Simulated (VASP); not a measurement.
# EuO (Fm-3m) in VASP: single point with LDA+U

Aim: the single point of EuO with LDA+U.

Program: VASP 6.6.1. These are calculated values, not measurements. Logs are shortened: lines on timing, memory, paths and dates and some standing lists are left out, and cuts for length are marked.

**The experiment to reproduce.**

From a printed reference work, monograph, for a bulk crystal of EuO at 300 K: band gap 1.115 eV (optical).

The results are compared with them further down.

## Step 1: The structure

Symmetry: Fm-3m, No. 225, cubic system. The conventional cell has a = 5.144 Å, b = 5.144 Å, c = 5.144 Å, α = 90.00°, β = 90.00°, γ = 90.00°. Around Eu (site symmetry m-3m) lie 6 O at 2.57 Å. O (site symmetry m-3m) is surrounded by 6 Eu at 2.57 Å.

## Step 2: Single point, LDA+U, collinear spin, typed start

The input, INCAR:

```
SYSTEM = EuO
PREC = Accurate
ENCUT = 520
EDIFF = 1E-7
ISMEAR = -1
SIGMA = 0.1
LREAL = .False.
LASPH = .True.
NELM = 150
ALGO = Normal
ISIF = 2
LWAVE = .False.
LCHARG = .False.
ISPIN = 2
MAGMOM = 6.7 0
LORBIT = 11
LMAXMIX = 6
LDAU = .True.
LDAUTYPE = 2
LDAUL = 3 -1
LDAUU = 6 0
LDAUJ = 0 0
LDAUPRINT = 1
GGA = CA
NBANDS = 22
```

The input, KPOINTS:

```
regular mesh
0
Gamma
  10 10 10
  0 0 0
```

The input, POSCAR:

```
EuO
1.0
    0.0000000000      2.5719500000      2.5719500000
    2.5719500000      0.0000000000      2.5719500000
    2.5719500000      2.5719500000      0.0000000000
Eu O
1 1
Direct
    0.0000000000      0.0000000000      0.0000000000
    0.5000000000      0.5000000000      0.5000000000
```

Potentials or basis: VASP PAW PBE potentials, release 64 (Eu, O).

Launch:

```
cat potpaw_PBE.64/Eu/POTCAR potpaw_PBE.64/O/POTCAR > POTCAR
mpirun -np 1 vasp_std > vasp.out
```

OUTCAR:

```text
SYSTEM = EuO
   PREC = Accurate
   ENCUT = 520
   EDIFF = 1E-7
   ISMEAR = -1
   LREAL = .False.
   LASPH = .True.
   NELM = 150
   ISIF = 2
   ISPIN = 2
   LORBIT = 11
   GGA = CA

 ion  position               nearest neighbor table
   1  0.000  0.000  0.000-   2 2.57   2 2.57   2 2.57   2 2.57   2 2.57   2 2.57
   2  0.500  0.500  0.500-   1 2.57   1 2.57   1 2.57   1 2.57   1 2.57   1 2.57

  LATTYP: Found a face centered cubic cell.
 ALAT       =     5.1439000000

  Lattice vectors:

 A1 = (   0.0000000000,   2.5719500000,   2.5719500000)
 A2 = (   2.5719500000,   0.0000000000,   2.5719500000)
 A3 = (   2.5719500000,   2.5719500000,   0.0000000000)

Analysis of symmetry for initial positions (statically):
=====================================================================
 Subroutine PRICEL returns:
 Original cell was already a primitive cell.

 Routine SETGRP: Setting up the symmetry group for a
 face centered cubic supercell.

 Subroutine GETGRP returns: Found 48 space group operations
 (whereof 48 operations were pure point group operations)
 out of a pool of 48 trial point group operations.

The static configuration has the point symmetry O_h .

Analysis of symmetry for dynamics (positions and initial velocities):
=====================================================================
 Subroutine PRICEL returns:
 Original cell was already a primitive cell.

 Routine SETGRP: Setting up the symmetry group for a
 face centered cubic supercell.

 Subroutine GETGRP returns: Found 48 space group operations
 (whereof 48 operations were pure point group operations)
 out of a pool of 48 trial point group operations.

The dynamic configuration has the point symmetry O_h .

Analysis of structural, dynamic, and magnetic symmetry:
=====================================================================
 Subroutine PRICEL returns:
 Original cell was already a primitive cell.

 Routine SETGRP: Setting up the symmetry group for a
 face centered cubic supercell.

 Subroutine GETGRP returns: Found 48 space group operations
 (whereof 48 operations were pure point group operations)
 out of a pool of 48 trial point group operations.

The overall configuration has the point symmetry O_h .

 Subroutine INISYM returns: Found 48 space group operations
 (whereof 48 operations are pure point group operations),
 and found     1 'primitive' translations

----------------------------------------------------------------------------------------

                                     Primitive cell

  volume of cell :      34.0265

  direct lattice vectors                    reciprocal lattice vectors
     0.000000000  2.571950000  2.571950000    -0.194405023  0.194405023  0.194405023
     2.571950000  0.000000000  2.571950000     0.194405023 -0.194405023  0.194405023
     2.571950000  2.571950000  0.000000000     0.194405023  0.194405023 -0.194405023

  length of vectors
     3.637286572  3.637286572  3.637286572     0.336719378  0.336719378  0.336719378

  position of ions in fractional coordinates (direct lattice)
     0.000000000  0.000000000  0.000000000
     0.500000000  0.500000000  0.500000000

  ion indices of the primitive-cell ions
   primitive index   ion index
                 1           1
                 2           2

----------------------------------------------------------------------------------------

 KPOINTS: regular mesh

Automatic generation of k-mesh.
 Grid dimensions read from file:
 generate k-points for:   10   10   10

 Generating k-lattice:

[... 60 lines left out ...]
   NELM   =    150;   NELMIN=  2; NELMDL= -5     # of ELM steps
   EDIFF  = 0.1E-06   stopping-criterion for ELM
   LREAL  =      F    real-space projection
   EDIFFG = 0.1E-05   stopping-criterion for IOM
   NSW    =      0    number of steps for IOM
   IBRION =     -1    ionic relax: 0-MD 1-quasi-New 2-CG
   NFREE  =      0    steps in history (QN), initial steepest desc. (CG)
   ISIF   =      2    stress and relaxation
   ISYM   =      2    0-nonsym 1-usesym 2-fastsym
   POTIM  = 0.5000    time-step for ionic-motion
   TEBEG  =    0.0;   TEEND  =   0.0 temperature during run
   PSTRESS=    0.0 pullay stress
   NELECT =      23.0000    total number of electrons
   NUPDOWN=      -1.0000    fix difference up-down
   EMIN   =  10.00;   EMAX   =-10.00  energy-range for DOS
   EFERMI =   0.00;   METHOD = LEGACY
   ISMEAR =    -1;   SIGMA  =   0.10  broadening in eV -4-tet -1-fermi 0-gaus
   EFERMI_NEDOS =   21; number of points for ismear=-14 and -15
   IALGO  =     38    algorithm
   IMIX   =      4    mixing-type and parameters
     AMIX     =   0.40;   BMIX     =  1.00
     AMIX_MAG =   1.60;   BMIX_MAG =  1.00
  volume/ion in A,a.u.               =      17.01       114.81
  Fermi-wavevector in a.u.,A,eV,Ry     =   1.436740  2.715045 28.085452  2.064223
  Thomas-Fermi vector in A             =   2.555895
   LORBIT       =     11    0 simple, 1 ext, 2 COOP (PROOUT), +10 PAW based schemes
 LDA+U is selected, type is set to LDAUTYPE =  2
   angular momentum for each species LDAUL =     3   -1
   U (eV)           for each species LDAUU =   6.0  0.0
   J (eV)           for each species LDAUJ =   0.0  0.0
   GGA     = CA    functional components
   LHFCALC =     F    Hartree Fock is set to
   AEXX    =    0.0000 exact exchange contribution
   IVDW    =     0    specifies the selected vdW correction
   LEPSILON=     F    determine dielectric tensor
   LRPA    =     F    only Hartree local field effects (RPA)
 spin polarized calculation
  energy-cutoff  :      520.00
  volume of cell :       34.03
 maximum number of plane-waves:       941
   NGX = 13   NGY = 13   NGZ = 13

atom =   1  type =  1  l = 3

 onsite density matrix

spin component  1

  0.9711  0.0000 -0.0018 -0.0000 -0.0000 -0.0000  0.0000
  0.0000  0.9614 -0.0000  0.0000 -0.0000 -0.0000 -0.0000
 -0.0018 -0.0000  0.9721  0.0000 -0.0000  0.0000 -0.0000
 -0.0000  0.0000  0.0000  0.9697 -0.0000 -0.0000  0.0000
 -0.0000 -0.0000 -0.0000 -0.0000  0.9721 -0.0000  0.0018
 -0.0000 -0.0000  0.0000 -0.0000 -0.0000  0.9735 -0.0000
  0.0000 -0.0000 -0.0000  0.0000  0.0018 -0.0000  0.9711

spin component  2

  0.0034 -0.0000  0.0016  0.0000  0.0000  0.0000 -0.0000
 -0.0000  0.0001  0.0000 -0.0000  0.0000 -0.0000  0.0000
  0.0016  0.0000  0.0026 -0.0000 -0.0000 -0.0000  0.0000
  0.0000 -0.0000 -0.0000  0.0047 -0.0000 -0.0000 -0.0000
  0.0000  0.0000 -0.0000 -0.0000  0.0026  0.0000 -0.0016
  0.0000 -0.0000 -0.0000 -0.0000  0.0000  0.0014  0.0000
 -0.0000  0.0000  0.0000 -0.0000 -0.0016  0.0000  0.0034

 occupancies and eigenvectors

  o =  0.0001  v =  0.0000  0.0000  0.0000  0.0000  0.0000  0.0000  0.0000  0.0000  1.0000 -0.0000  0.0000 -0.0000  0.0000 -0.0000      0.0000  0.0000  0.0000  0.0000  0.0000  0.0000  0.0000  0.0000  0.0000  0.0000  0.0000  0.0000  0.0000  0.0000
  o =  0.0014  v =  0.0000  0.0000  0.0000  0.0000  0.0000  0.0000  0.0000 -0.0046 -0.0000  0.0059  0.0000 -0.0013  1.0000 -0.0010      0.0000  0.0000  0.0000  0.0000  0.0000  0.0000  0.0000  0.0000  0.0000  0.0000  0.0000  0.0000  0.0000  0.0000
  o =  0.0014  v =  0.0000  0.0000  0.0000  0.0000  0.0000  0.0000  0.0000  0.6124 -0.0000 -0.7905 -0.0000 -0.0011  0.0075 -0.0008      0.0000  0.0000  0.0000  0.0000  0.0000  0.0000  0.0000  0.0000  0.0000  0.0000  0.0000  0.0000  0.0000  0.0000
  o =  0.0014  v =  0.0000  0.0000  0.0000  0.0000  0.0000  0.0000  0.0000  0.0008  0.0000 -0.0010  0.0000  0.7906  0.0016  0.6124      0.0000  0.0000  0.0000  0.0000  0.0000  0.0000  0.0000  0.0000  0.0000  0.0000  0.0000  0.0000  0.0000  0.0000
  o =  0.0047  v =  0.0000  0.0000  0.0000  0.0000  0.0000  0.0000  0.0000 -0.0014 -0.0000 -0.0011  1.0000  0.0008 -0.0000 -0.0011      0.0000  0.0000  0.0000  0.0000  0.0000  0.0000  0.0000  0.0000  0.0000  0.0000  0.0000  0.0000  0.0000  0.0000
  o =  0.0047  v =  0.0000  0.0000  0.0000  0.0000  0.0000  0.0000  0.0000 -0.7906 -0.0000 -0.6124 -0.0018  0.0040  0.0000 -0.0051      0.0000  0.0000  0.0000  0.0000  0.0000  0.0000  0.0000  0.0000  0.0000  0.0000  0.0000  0.0000  0.0000  0.0000
  o =  0.0047  v =  0.0000  0.0000  0.0000  0.0000  0.0000  0.0000  0.0000 -0.0051  0.0000 -0.0040  0.0014 -0.6124 -0.0000  0.7906      0.0000  0.0000  0.0000  0.0000  0.0000  0.0000  0.0000  0.0000  0.0000  0.0000  0.0000  0.0000  0.0000  0.0000
  o =  0.9614  v =  0.0000 -1.0000 -0.0000 -0.0000  0.0000 -0.0000  0.0000  0.0000  0.0000  0.0000  0.0000  0.0000  0.0000  0.0000      0.0000  0.0000  0.0000  0.0000  0.0000  0.0000  0.0000  0.0000  0.0000  0.0000  0.0000  0.0000  0.0000  0.0000
  o =  0.9697  v =  0.0000  0.0000  0.0000 -0.9610  0.1694 -0.0000 -0.2187  0.0000  0.0000  0.0000  0.0000  0.0000  0.0000  0.0000      0.0000  0.0000  0.0000  0.0000  0.0000  0.0000  0.0000  0.0000  0.0000  0.0000  0.0000  0.0000  0.0000  0.0000
  o =  0.9697  v = -0.7906  0.0000 -0.6124 -0.0000 -0.0000 -0.0000  0.0000  0.0000  0.0000  0.0000  0.0000  0.0000  0.0000  0.0000      0.0000  0.0000  0.0000  0.0000  0.0000  0.0000  0.0000  0.0000  0.0000  0.0000  0.0000  0.0000  0.0000  0.0000
  o =  0.9697  v =  0.0000 -0.0000 -0.0000  0.2766  0.5885  0.0000 -0.7597  0.0000  0.0000  0.0000  0.0000  0.0000  0.0000  0.0000      0.0000  0.0000  0.0000  0.0000  0.0000  0.0000  0.0000  0.0000  0.0000  0.0000  0.0000  0.0000  0.0000  0.0000
  o =  0.9735  v =  0.0000  0.0000 -0.0000  0.0000  0.7905 -0.0146  0.6123  0.0000  0.0000  0.0000  0.0000  0.0000  0.0000  0.0000      0.0000  0.0000  0.0000  0.0000  0.0000  0.0000  0.0000  0.0000  0.0000  0.0000  0.0000  0.0000  0.0000  0.0000
  o =  0.9735  v = -0.6124 -0.0000  0.7906  0.0000  0.0000  0.0000 -0.0000  0.0000  0.0000  0.0000  0.0000  0.0000  0.0000  0.0000      0.0000  0.0000  0.0000  0.0000  0.0000  0.0000  0.0000  0.0000  0.0000  0.0000  0.0000  0.0000  0.0000  0.0000
  o =  0.9735  v =  0.0000  0.0000  0.0000  0.0000 -0.0115 -0.9999 -0.0089  0.0000  0.0000  0.0000  0.0000  0.0000  0.0000  0.0000      0.0000  0.0000  0.0000  0.0000  0.0000  0.0000  0.0000  0.0000  0.0000  0.0000  0.0000  0.0000  0.0000  0.0000

 number of electron      22.9999993 magnetization       6.9996001

 Free energy of the ion-electron system (eV)
  ---------------------------------------------------
  ext. energy  EPLUGINS =         0.00000000
  ---------------------------------------------------
  free energy    TOTEN  =       -22.09917866 eV

  energy without entropy =      -22.09145964  energy(sigma->0) =      -22.09531915

 E-fermi :   3.5210     XC(G=0): -11.2786

 val. band max:        3.4485071225   @ k =   0.4000   0.4000   0.0000
 cond. band min:       3.7229057911   @ k =   0.5000   0.4000   0.0000
 fundamental gap:      0.2743986686
 Fermi energy:         3.5210143765

 spin component 1

 k-point     1 :       0.0000    0.0000    0.0000
  band No.  band energies     occupation
      1     -36.0948      1.00000
      2     -14.7903      1.00000
      3     -14.7903      1.00000
      4     -14.7903      1.00000
      5     -14.0610      1.00000
      6       0.2292      1.00000
[... 1193 lines left out ...]
     21      13.4791      0.00000
     22      17.1575      0.00000

 [... further k-points ...]

------------------------ aborting loop because EDIFF is reached ----------------------------------------

  FORCE on cell =-STRESS in cart. coord.  units (eV):
  Direction    XX          YY          ZZ          XY          YZ          ZX
  --------------------------------------------------------------------------------------
  -------------------------------------------------------------------------------------
  Total       -1.5360140     -1.5360140     -1.5360140     -0.0000000      0.0000000     -0.0000000
  in kB      -72.3249590    -72.3249590    -72.3249590     -0.0000000      0.0000000     -0.0000000
  external PRESSURE =     -72.3249590 kB  Pullay stress =       0.0000000 kB

 VOLUME and BASIS-vectors are now :
 -----------------------------------------------------------------------------
  energy-cutoff  :      520.00
  volume of cell :       34.03
      direct lattice vectors                 reciprocal lattice vectors
     0.000000000  2.571950000  2.571950000    -0.194405023  0.194405023  0.194405023
     2.571950000  0.000000000  2.571950000     0.194405023 -0.194405023  0.194405023
     2.571950000  2.571950000  0.000000000     0.194405023  0.194405023 -0.194405023

 POSITION                                       TOTAL-FORCE (eV/Angst)
 -----------------------------------------------------------------------------------
      0.00000      0.00000      0.00000         0.000000      0.000000     -0.000000
      2.57195      2.57195      2.57195        -0.000000     -0.000000      0.000000
 -----------------------------------------------------------------------------------
    total drift:                                0.000000      0.000000      0.000000

  FREE ENERGIE OF THE ION-ELECTRON SYSTEM (eV)
  ---------------------------------------------------
  free  energy   TOTEN  =       -22.0991786601 eV

  energy  without entropy=      -22.0914596440  energy(sigma->0) =      -22.09531915

 total charge

# of ion       s       p       d       f       tot
--------------------------------------------------
    1        2.025   5.738   0.314   6.800  14.876
    2        1.541   3.377   0.000   0.000   4.918
--------------------------------------------------
tot          3.567   9.114   0.314   6.800  19.795

 magnetization (x)

# of ion       s       p       d       f       tot
--------------------------------------------------
    1       -0.009  -0.087   0.070   6.765   6.740
    2       -0.005  -0.079   0.000   0.000  -0.084
--------------------------------------------------
tot         -0.014  -0.165   0.070   6.765   6.656
```

Wall time 3.1 min (1 thread of Intel Xeon 8259CL, shared host); peak memory 0.2 GiB.

What came out:

```
Free energy                                           : -22.0992 eV
Pressure                                              : -7.2 GPa
Band gap on the k mesh                                : none (metal or under the smearing width)
Net moment                                            : 7.00 μB per cell
Site moments                                          : Eu +6.74; O -0.08 μB
Valence electrons inside the program's atomic spheres : Eu 14.88; O 4.92
```

Eigenvalues of the final occupation matrices:
```csv
site,spin,trace,eigenvalues
site 1 f,1,6.79,0.96 0.97 0.97 0.97 0.97 0.97 0.97
site 1 f,2,0.02,0.00 0.00 0.00 0.00 0.00 0.00 0.00
```

Caveat: the PAW data sets were made with another functional, which shifts forces and pressure a little; spin-orbit coupling is left out, which moves the levels of the heavy elements; a cell with one magnetic atom can't hold antiferromagnetic order, which such compounds often take.

## Step 3: How close it comes

Step 2. Against the measured gap of EuO, 1.115 eV (optical; 300 K; a printed reference work, monograph), the calculated 0.00 eV is off by -1.11 eV. So large a miss can be the level of theory's own, or it may mean another phase, state or a wrong row. Spin-orbit coupling on Eu is left out. The value is that of LDA+U on a finite k mesh, which can miss the band edges, without temperature or zero-point motion. The run's magnetic order (collinear spin, typed start) needn't be the measured crystal's.
